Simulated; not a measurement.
# H2: harmonic frequencies at the relaxed geometry, by script

At which frequencies does H2 vibrate? Aim: harmonic frequencies at the relaxed geometry, for H2, run from a script. SMILES: [H][H].

All numbers are computed with an electronic-structure code through its Python package. Level of theory: r2SCAN/6-31G*.

### Step 1. The structure

Bond lengths: H1–H2 0.708 Å.

The script reads h2.xyz:

```xyz
2

H     0.35400    0.00000    0.00000
H    -0.35400    0.00000    0.00000
```

### Step 2. The code

freq_h2.py

```python
"""Vibrations of H2."""

import itertools

import dft as az
from ase.data import atomic_numbers, covalent_radii
import numpy as np

BASIS_SET = "6-31G*"
XC = "r2scan"


def main() -> None:
    mol = az.Crystal.molecule_from_extxyz("h2.xyz")

    base = mol.calculation().basis(gaussian=BASIS_SET).functional(XC)
    symbols = [site.symbol for site in mol.cartesian_sites]
    start = np.array([site.position_ang for site in mol.cartesian_sites], dtype=float)
    def progress(event):
        if event["event"] == "relax_step":
            row = event["data"]
            print(f"step {row['step']:3d}  E = {row['lagrangian_ev']:.6f} eV  largest force component {row['allowed_force_max_ev_ang']:.4f} eV/A")


    summary = base.relax(force_tolerance=0.003).session().plan().execute(on_event=progress).report
    end = np.array(summary["positions_ang"])

    # pairs closer than 1.2 times the sum of covalent radii, before or after
    radius = [covalent_radii[atomic_numbers[s]] for s in symbols]
    span = lambda where, i, j: np.linalg.norm(where[i] - where[j])
    bonded = [(i, j) for i, j in itertools.combinations(range(len(symbols)), 2) if min(span(start, i, j), span(end, i, j)) < 1.2 * (radius[i] + radius[j])]
    print("pair        before    after (A)")
    for i, j in bonded:
        print(f"{symbols[i]}{i}-{symbols[j]}{j}".ljust(10), f"{span(start, i, j):8.4f} {span(end, i, j):8.4f}")

    # same settings at the minimum
    minimum = az.Crystal.molecule()
    for symbol, place in zip(symbols, end):
        minimum = minimum.atom(symbol, place.tolist())
    vibrating = minimum.calculation()
    vibrating = vibrating.basis(gaussian=BASIS_SET)
    vibrating = vibrating.functional(XC)
    vibrating = vibrating.phonons(temperatures=(100, 500, 100))
    vib = vibrating.run().report["vibrations"]
    sums = vib["harmonic_sums"]
    modes = [m["omega_inv_cm"] for m in sums["modes_at_gamma"] if m["rigid_motion"] == "no"]
    for number, w in enumerate(modes, start=1):
        print(f"mode {number:2d} {w:9.1f} 1/cm {w / 8065.544 * 1000:8.2f} meV")
    print("imaginary modes:", sum(w < 0 for w in modes), " zero-point energy:", round(sums["zero_point_energy_ev"], 4), "eV")
    print("T (K)   F_vib (eV)   S_vib (meV/K)   C_vib (meV/K)")
    for row in zip(sums["temperatures_k"], sums["vibrational_free_energy_ev"], vib["entropy_ev_per_k"], vib["heat_capacity_ev_per_k"]):
        print(f"{row[0]:6.1f} {row[1]:11.4f} {1000 * row[2]:13.4f} {1000 * row[3]:15.4f}")


if __name__ == "__main__":
    main()
```

### Step 3. Launch

Launch:

```
python freq_h2.py
```

Q: Predict the main results. Wanted: moves of the relaxation of run 1; energy gained in run 1; last largest force component of run 1; highest frequency; imaginary modes; zero-point energy.

The runs gave:

```
                             quantity        value
                        runs compared            2
     moves of the relaxation of run 1            3
               energy gained in run 1     0.022 eV
last largest force component of run 1  0.0006 eV/Å
                    highest frequency    4457 cm⁻¹
                      imaginary modes            0
                    zero-point energy     0.276 eV
```

What this shows: The relaxed geometry gives a rotational constant B of 60.886 cm⁻¹ for the commonest isotopes; measured is 59.3219 cm⁻¹ (a printed reference work, textbook), a miss of +2.6 %. Run 1: The relaxation took 3 moves; the largest shift is 0.017 Å. The one frequency is real, so the geometry is a minimum. A measured frequency of H2 is 4155.25 cm⁻¹ (“Precision spectroscopy of the X\,^1\Sigmag^+, v=0\rightarrow 1 (J=0-2) rovibrational splittings in H2, HD and D2”, 2014, arxiv:1404.0184); the calculated 4457 cm⁻¹ misses it by +7.3 %. 4 values of this kind are on record (179.5 to 4155.25 cm⁻¹); this one was drawn at random among those near their median, those with a stated uncertainty first. The calculated value is harmonic. The frequencies are harmonic and unscaled, in a modest basis.

**Sources of the measured values.**

H₂ is two protons held by a single σ bond made of one electron pair, and its light nuclei make zero-point motion and isotopic mass matter in almost every measured energy. Coulomb explosion imaging of a supersonic jet gives an equilibrium distance of 1.34 a.u., from a Morse fit to the measured potential [9]. This is unusually short against the accepted value of about 1.4 a.u. and is a poor test of a calculated bond length.

The strength of the bond has been measured very precisely in D₂. Laser spectroscopy of a supersonic beam gives an adiabatic ionization energy of 124745.39374 ± 0.00003 cm⁻¹ between rovibrational ground levels, and a thermochemical cycle then gives D₀ = 36748.36228 ± 0.00003 cm⁻¹ for the centroid of the N = 0 level [5]. The static well depth of D₂ is greater than D₀ by the zero-point energy, roughly 0.19 eV. The static adiabatic ionization energy lies above the measured one by roughly 0.09 eV, because the ion is more weakly bound and has less zero-point energy.

Rotation of H₂ appears in the Raman spectrum of para-enriched gas at about 3 bar and room temperature, with lines at 355 (J = 0→2), 586 (1→3), 812 (2→4) and 1032 cm⁻¹ (3→5) [6]. High in the ground-state well, the v = 11 levels of H₂ with J = 1, 3, 4 and 5 lie at 32937.7554 ± 0.0016, 33186.4791 ± 0.0016, 33380.1025 ± 0.0033 and 33615.5371 ± 0.0018 cm⁻¹ above v = 0, J = 0; they were extracted from two-photon EF–X transitions using known EF level energies [7]. They test the anharmonic part of the potential, not a harmonic frequency.

Electronic excitation weakens the bond. In VUV absorption of D₂, the B state has its v = 0 and v = 1 levels (J = 0) at 90633.47 and 91575.79 cm⁻¹ above the ground level, each ± 0.03 cm⁻¹ [4], a much smaller vibrational spacing than in the ground state. The C ¹Πᵤ⁻ level with v = 0, J = 1 lies at 99424.672 ± 0.006 cm⁻¹, an earlier laser value quoted in [4]. The Q(1) line of the D–X (0,0) band of D₂ is at 113162.66 ± 0.06 cm⁻¹ [8].

Electron energy loss shows broader envelopes. Fits averaged over beam energies of 14–25 keV put the main excitation peak at 12.67 ± 0.02 eV in H₂ and 12.80 ± 0.04 eV in D₂, for gas at about 30 K [2]. A fit with three excitation peaks at 18.6 keV, on gas with 96 % D₂, gives 11.793 ± 0.020, 12.730 ± 0.005 and 14.875 ± 0.011 eV [3]. The two D₂ values near 12.8 eV are not the same quantity: the first is the only excitation peak in its fit, the second is one of three.

The closed shell interacts only weakly with rare gases. At room temperature, the second virial coefficient of the deuteron shielding of dilute D₂, after subtraction of an estimated bulk susceptibility term, is −0.55 ± 0.20 in He, 0.27 ± 0.09 in Ne and −3.78 ± 0.62 ppm mL/mol in Ar [1]. The Ne value is a small difference of two large terms and is opposite in sign to the calculated −0.38 ppm mL/mol, so its sign is not secure.

Sources

[1] "Weak intermolecular interactions in gas-phase NMR" (2011, arXiv:1107.5261)
[2] "Electron scattering on hydrogen and deuterium molecules at 14-25 keV by the "Troitsk nu-mass" experiment" (2016, arXiv:1603.04243)
[3] "Precision measurement of the electron energy-loss function in tritium and deuterium gas for the KATRIN experiment" (2021, arXiv:2105.06930)
[4] "VUV Fourier-transform absorption study of the Lyman and Werner bands in D2" (2012, arXiv:1204.3024)
[5] "Improved Ionization and Dissociation Energies of the Deuterium Molecule" (2022, arXiv:2202.00532)
[6] "Reconversion of Parahydrogen Gas in Surfactant-Coated Glass NMR Tubes" (2023, doi:10.3390/molecules28052329)
[7] "Precision measurements and test of molecular theory in highly excited vibrational states of H2 (v = 11)" (2016, doi:10.1007/s00340-016-6570-1)
[8] "VUV Spectroscopic Study of the D^1\Pi State of Molecular Deuterium" (2013, arXiv:1301.0415)
[9] "Determination of the He-He, Ne-Ne, Ar-Ar, and H$_{2}$ interaction potential by wave function imaging" (2018, arXiv:1802.02787)

A printed reference work, textbook reports, for the gas of H2: rotational constant 59.3219 cm⁻¹.

From “Precision spectroscopy of the X\,^1\Sigmag^+, v=0\rightarrow 1 (J=0-2) rovibrational splittings in H2, HD and D2”, 2014, arxiv:1404.0184, for the gas of H2: vibrational band 4155.25 ± 0.00021 cm⁻¹.

Cost: 3 timed runs behind this (inputs of 2 atoms) needed 0.4 to 1.4 s of wall time each, on one thread of Intel Xeon 6975P-C (Granite Rapids). The hosts were shared with other jobs. The program was a development build.
